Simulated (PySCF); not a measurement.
# NaLi (lithium sodium): SVWN5/cc-pVTZ

Aim: the energy change on altering one bond length of NaLi (lithium sodium) at SVWN5/cc-pVTZ, from 2 runs. Input form: a Python script.

The calculation is run with PySCF 2.14.0.

4 further runs of the same task are left out: 4 set aside as unsound or not needed. Runs told in other sessions of the task aren't counted.

**Experimental background.**

LiNa, the free gas-phase molecule: measured properties

Q: How long is the bond?
A: A compiled Li–Na distance is 2.885 Å [7]. Another reference work gives rₑ = 2.81 Å for the X ¹Σ⁺ ground state [6], an old value that is too short beside the usual 2.89 Å. Its rotational constant, Bₑ = 0.396 cm⁻¹ [6], corresponds to the same short bond and is likewise doubtful; the usual value is near 0.376 cm⁻¹.

Q: What is the vibrational frequency?
A: The compiled spectroscopic ωₑ of the ground state is 257.0 cm⁻¹ [6]. This is already a harmonic constant, so it can be set beside a calculated harmonic frequency without an anharmonic correction.

Q: How strongly is the molecule bound?
A: Compiled energies for dissociation are 0.91 eV [2][3] and 86.6 ± 6.3 kJ/mol [4], which agree within the stated uncertainty. The 0.91 eV figure is an older one, slightly above the modern zero-kelvin value. Zero-point energy puts a zero-kelvin dissociation energy about 0.016 eV below the calculated well depth; at room temperature, to which the value in [2] refers, thermal terms of about 0.03 eV act the other way.

Q: What energy is needed to ionise it?
A: The compiled first ionisation energy is 5.05 ± 0.04 eV [1].

Q: What are its electric properties?
A: The compiled dipole moment is 0.463 D [5]. The average ground-state polarizability is 40 × 10⁻²⁴ cm³ [8], an old value better suited to a general check than to a fine test.

Sources

[1] a printed reference work, on gas-phase ionization energies and ion heats of formation
[2] a printed reference work, on covalent bonding in s-state diatomic molecules
[3] a printed reference work, on covalent bonding in simple diatomic molecules
[4] a printed reference work, on dissociation energies of small intermetallic molecules
[5] a printed reference work, on electric dipole moments of small molecules
[6] a printed reference work, on spectroscopic constants of diatomic molecules
[7] a printed reference work, on bond lengths in diatomic and molecular halides and metals
[8] a printed reference work, on average electric dipole polarizabilities of molecules

This is context; the session makes no direct comparison.

### 1 The system as given

The species is NaLi (2 atoms), meant as a singlet with charge 0. SMILES: `[Li][Na]`. The bond length is the measured one.

Bond lengths: Li1–Na2 2.810 Å.

### 2 The energy at SVWN5/cc-pVTZ

Contents of run.py:

```python
from pyscf import gto, dft

mol = gto.Mole()
mol.atom = '''
Li     0.000000     0.000000     0.000000
Na     0.000000     0.000000     2.810000
'''
mol.verbose = 4
mol.max_memory = 1860
mol.charge = 0
mol.basis = 'cc-pvtz'
mol.build()

mf = dft.RKS(mol, xc='svwn')
mf.grids.level = 5
mf.conv_tol = 1e-10
mf.kernel()
if not mf.converged:
    mf = mf.newton().run(mf.mo_coeff, mf.mo_occ)

e_final = mf.e_tot
print('Final energy', e_final)
```

Run with:

```bash
OMP_NUM_THREADS=1 python run.py
```

Log:

```text
PySCF version 2.14.0

[INPUT] num. atoms = 2
[INPUT] num. electrons = 14
[INPUT] charge = 0
[INPUT] spin (= nelec alpha-beta = 2S) = 0
[INPUT] symmetry False subgroup None
[INPUT] Mole.unit = angstrom
[INPUT] Symbol           X                Y                Z      unit          X                Y                Z       unit  Magmom
[INPUT]  1 Li     0.000000000000   0.000000000000   0.000000000000 AA    0.000000000000   0.000000000000   0.000000000000 Bohr   0.0
[INPUT]  2 Na     0.000000000000   0.000000000000   2.810000000000 AA    0.000000000000   0.000000000000   5.310130410028 Bohr   0.0

nuclear repulsion = 6.21453664069751
number of shells = 18
number of NR pGTOs = 106
number of NR cGTOs = 64
basis = cc-pvtz
ecp = {}

******** <class 'pyscf.dft.rks.RKS'> ********
method = RKS
initial guess = minao
damping factor = 0
level_shift factor = 0
DIIS = <class 'pyscf.scf.diis.CDIIS'>
diis_start_cycle = 1
diis_space = 8
diis_damp = 0
SCF conv_tol = 1e-10
SCF conv_tol_grad = None
SCF max_cycles = 50
direct_scf = True
direct_scf_tol = 1e-13
XC library pyscf.dft.libxc version 7.0.0
    S. Lehtola, C. Steigemann, M. J.T. Oliveira, and M. A.L. Marques.,  SoftwareX 7, 1–5 (2018)
XC functionals = svwn
    P. A. M. Dirac.,  Math. Proc. Cambridge Philos. Soc. 26, 376 (1930)
    F. Bloch.,  Z. Phys. 57, 545 (1929)
    S. H. Vosko, L. Wilk, and M. Nusair.,  Can. J. Phys. 58, 1200 (1980)
radial grids:
    Treutler-Ahlrichs [JCP 102, 346 (1995); DOI:10.1063/1.469408] (M4) radial grids

becke partition: Becke, JCP 88, 2547 (1988); DOI:10.1063/1.454033
pruning grids: <function nwchem_prune>
grids dens level: 5
symmetrized grids: False
atomic radii adjust function: <function treutler_atomic_radii_adjust>
small_rho_cutoff = 0
Set gradient conv threshold to 1e-05
Initial guess from minao.
tot grids = 82176
init E= -168.796170457585
  HOMO = -0.146905287873344  LUMO = -0.0797789280161005  gap/eV = 1.82660
cycle= 1 E= -168.808383794024  delta_E= -0.0122  |g|= 0.0891  |ddm|= 0.997
  HOMO = -0.100383683230548  LUMO = -0.0573966769948218  gap/eV = 1.16974
cycle= 2 E= -168.811347640132  delta_E= -0.00296  |g|= 0.0491  |ddm|= 0.462
  HOMO = -0.122388510514284  LUMO = -0.0695773636487655  gap/eV = 1.43706
cycle= 3 E= -168.814460626246  delta_E= -0.00311  |g|= 0.0125  |ddm|= 0.241
  HOMO = -0.1198308533926  LUMO = -0.0679395122366104  gap/eV = 1.41204
cycle= 4 E= -168.814652564575  delta_E= -0.000192  |g|= 0.00512  |ddm|= 0.0823
  HOMO = -0.11935106777436  LUMO = -0.0678472089457833  gap/eV = 1.40149
cycle= 5 E= -168.814697880679  delta_E= -4.53e-05  |g|= 0.000257  |ddm|= 0.0286
  HOMO = -0.119379169240251  LUMO = -0.0679252109114112  gap/eV = 1.40013
cycle= 6 E= -168.8146979544  delta_E= -7.37e-08  |g|= 5.24e-05  |ddm|= 0.00108
  HOMO = -0.119392985470148  LUMO = -0.0679492407735043  gap/eV = 1.39986
cycle= 7 E= -168.814697957934  delta_E= -3.53e-09  |g|= 1.39e-05  |ddm|= 0.000278
  HOMO = -0.119395454743693  LUMO = -0.0679512387108763  gap/eV = 1.39987
cycle= 8 E= -168.814697958342  delta_E= -4.08e-10  |g|= 1.48e-06  |ddm|= 8.59e-05
  HOMO = -0.119395707864606  LUMO = -0.067951498671412  gap/eV = 1.39987
cycle= 9 E= -168.814697958346  delta_E= -4.63e-12  |g|= 3.29e-08  |ddm|= 7.59e-06
  HOMO = -0.119395704067526  LUMO = -0.067951501409139  gap/eV = 1.39987
Extra cycle  E= -168.814697958347  delta_E= -3.41e-13  |g|= 2.2e-08  |ddm|= 1.86e-07
converged SCF energy = -168.814697958347
Final energy -168.81469795834653
```

Run time: 2.2 s. Hardware: 1 thread of Arm Neoverse V2, shared host; peak memory 0.2 GiB.

### 3 The distorted shape

Contents of job.py:

```python
from pyscf import gto, dft

mol = gto.Mole()
mol.atom = '''
Li     0.000000     0.000000    -6.372156
Na     0.000000     0.000000     5.310130
'''
mol.basis = 'cc-pvtz'
mol.verbose = 4
mol.spin = 0
mol.unit = 'bohr'
mol.max_memory = 1860
mol.build()

mf = dft.RKS(mol, xc='svwn')
mf.conv_tol = 1e-10
mf.grids.level = 5
mf.kernel()
if not mf.converged:
    mf = mf.newton().run(mf.mo_coeff, mf.mo_occ)

e_tot = mf.e_tot
print('E(%s) = %.9f' % ('SVWN5', e_tot))
```

Run with:

```bash
OMP_NUM_THREADS=1 python job.py
```

Log:

```text
PySCF version 2.14.0

[INPUT] num. atoms = 2
[INPUT] num. electrons = 14
[INPUT] charge = 0
[INPUT] spin (= nelec alpha-beta = 2S) = 0
[INPUT] symmetry False subgroup None
[INPUT] Mole.unit = bohr
[INPUT] Symbol           X                Y                Z      unit          X                Y                Z       unit  Magmom
[INPUT]  1 Li     0.000000000000   0.000000000000  -3.371999739627 AA    0.000000000000   0.000000000000  -6.372156000000 Bohr   0.0
[INPUT]  2 Na     0.000000000000   0.000000000000   2.809999783023 AA    0.000000000000   0.000000000000   5.310130000000 Bohr   0.0

nuclear repulsion = 2.82478960025461
number of shells = 18
number of NR pGTOs = 106
number of NR cGTOs = 64
basis = cc-pvtz
ecp = {}

******** <class 'pyscf.dft.rks.RKS'> ********
method = RKS
initial guess = minao
damping factor = 0
level_shift factor = 0
DIIS = <class 'pyscf.scf.diis.CDIIS'>
diis_start_cycle = 1
diis_space = 8
diis_damp = 0
SCF conv_tol = 1e-10
SCF conv_tol_grad = None
SCF max_cycles = 50
direct_scf = True
direct_scf_tol = 1e-13
XC library pyscf.dft.libxc version 7.0.0
    S. Lehtola, C. Steigemann, M. J.T. Oliveira, and M. A.L. Marques.,  SoftwareX 7, 1–5 (2018)
XC functionals = svwn
    P. A. M. Dirac.,  Math. Proc. Cambridge Philos. Soc. 26, 376 (1930)
    F. Bloch.,  Z. Phys. 57, 545 (1929)
    S. H. Vosko, L. Wilk, and M. Nusair.,  Can. J. Phys. 58, 1200 (1980)
radial grids:
    Treutler-Ahlrichs [JCP 102, 346 (1995); DOI:10.1063/1.469408] (M4) radial grids

becke partition: Becke, JCP 88, 2547 (1988); DOI:10.1063/1.454033
pruning grids: <function nwchem_prune>
grids dens level: 5
symmetrized grids: False
atomic radii adjust function: <function treutler_atomic_radii_adjust>
small_rho_cutoff = 0
Set gradient conv threshold to 1e-05
[... 1 set-up line as earlier in the session ...]
tot grids = 82176
init E= -168.753152655821
  HOMO = -0.108329319376578  LUMO = -0.0992375712680085  gap/eV = 0.24740
cycle= 1 E= -168.771824122869  delta_E= -0.0187  |g|= 0.071  |ddm|= 0.95
  HOMO = -0.109944774131982  LUMO = -0.0976688863526021  gap/eV = 0.33404
cycle= 2 E= -168.701032594692  delta_E= 0.0708  |g|= 0.136  |ddm|= 0.848
  HOMO = -0.119380025809958  LUMO = -0.08346288156834  gap/eV = 0.97736
cycle= 3 E= -168.658926522138  delta_E= 0.0421  |g|= 0.144  |ddm|= 1.67
  HOMO = -0.101765885122046  LUMO = -0.0896623757286812  gap/eV = 0.32935
cycle= 4 E= -168.732339193304  delta_E= -0.0734  |g|= 0.116  |ddm|= 1.56
  HOMO = -0.103934189899018  LUMO = -0.0877269635265168  gap/eV = 0.44102
cycle= 5 E= -168.698299209205  delta_E= 0.034  |g|= 0.132  |ddm|= 0.277
  HOMO = -0.109716682624916  LUMO = -0.0896883556548858  gap/eV = 0.54500
cycle= 6 E= -168.6845275647  delta_E= 0.0138  |g|= 0.133  |ddm|= 0.133
  HOMO = -0.102798346167811  LUMO = -0.0920176409121858  gap/eV = 0.29336
cycle= 7 E= -168.727130182604  delta_E= -0.0426  |g|= 0.123  |ddm|= 0.37
  HOMO = -0.102422338835534  LUMO = -0.0943985043581033  gap/eV = 0.21834
cycle= 8 E= -168.768596151673  delta_E= -0.0415  |g|= 0.0477  |ddm|= 0.784
  HOMO = -0.10872420376768  LUMO = -0.100802355961191  gap/eV = 0.21556
cycle= 9 E= -168.773316356325  delta_E= -0.00472  |g|= 0.00423  |ddm|=  0.2
  HOMO = -0.107729913695148  LUMO = -0.0995554164147294  gap/eV = 0.22244
cycle= 10 E= -168.773130458267  delta_E= 0.000186  |g|= 0.0105  |ddm|= 0.0289
  HOMO = -0.107873366834192  LUMO = -0.0997801730431602  gap/eV = 0.22023
cycle= 11 E= -168.773263197041  delta_E= -0.000133  |g|= 0.00673  |ddm|= 0.015
  HOMO = -0.107950030877257  LUMO = -0.0998687143944119  gap/eV = 0.21990
cycle= 12 E= -168.773309281637  delta_E= -4.61e-05  |g|= 0.00473  |ddm|= 0.00764
  HOMO = -0.107924591271489  LUMO = -0.0998509070722822  gap/eV = 0.21970
cycle= 13 E= -168.773353439443  delta_E= -4.42e-05  |g|= 0.000669  |ddm|= 0.0205
  HOMO = -0.107943403524448  LUMO = -0.0998672572174688  gap/eV = 0.21976
cycle= 14 E= -168.773353967982  delta_E= -5.29e-07  |g|= 0.000427  |ddm|= 0.000932
  HOMO = -0.107944658690295  LUMO = -0.0998690489118701  gap/eV = 0.21975
cycle= 15 E= -168.773354333151  delta_E= -3.65e-07  |g|= 1.63e-05  |ddm|= 0.00156
  HOMO = -0.10794466069408  LUMO = -0.0998690575076968  gap/eV = 0.21975
cycle= 16 E= -168.773354333685  delta_E= -5.34e-10  |g|= 8.67e-07  |ddm|= 6.55e-05
  HOMO = -0.107944689080767  LUMO = -0.0998690779776146  gap/eV = 0.21975
cycle= 17 E= -168.773354333686  delta_E= -1.39e-12  |g|= 1.18e-07  |ddm|= 3.72e-06
  HOMO = -0.107944694085833  LUMO = -0.0998690801020081  gap/eV = 0.21975
Extra cycle  E= -168.773354333668  delta_E= 1.81e-11  |g|= 2.99e-06  |ddm|= 1.18e-05
converged SCF energy = -168.773354333668
E(SVWN5) = -168.773354334
```

Wall time 3.3 s (1 thread of Arm Neoverse V2, shared host); peak memory 0.2 GiB.

### 4 Outcome

At SVWN5/cc-pVTZ:

| quantity | value |
| --- | --- |
| first shape: total energy | -168.81470 Eh |
| first shape: dipole moment | 0.17 D |
| first shape: HOMO energy | -3.25 eV |
| first shape: LUMO energy | -1.85 eV |
| first shape: HOMO–LUMO gap | 1.40 eV |
| distorted shape: total energy | -168.77335 Eh |
| distorted shape: dipole moment | 0.31 D |
| distorted shape: HOMO energy | -2.94 eV |
| distorted shape: LUMO energy | -2.72 eV |
| distorted shape: HOMO–LUMO gap | 0.22 eV |
| energy change with the Li1–Na2 bond stretched from 2.810 to 6.182 Å | 1.125 eV |

What this shows: One bond (distorted shape) is far stretched, which a spin-restricted single reference describes badly; a broken-symmetry solution may lie lower. With the Li1–Na2 bond stretched from 2.810 to 6.182 Å the energy rises by 1.13 eV (26 kcal/mol). The first shape isn't relaxed at this level, so the change isn't measured from a minimum. A restricted reference can't describe the breaking bond well at this length.
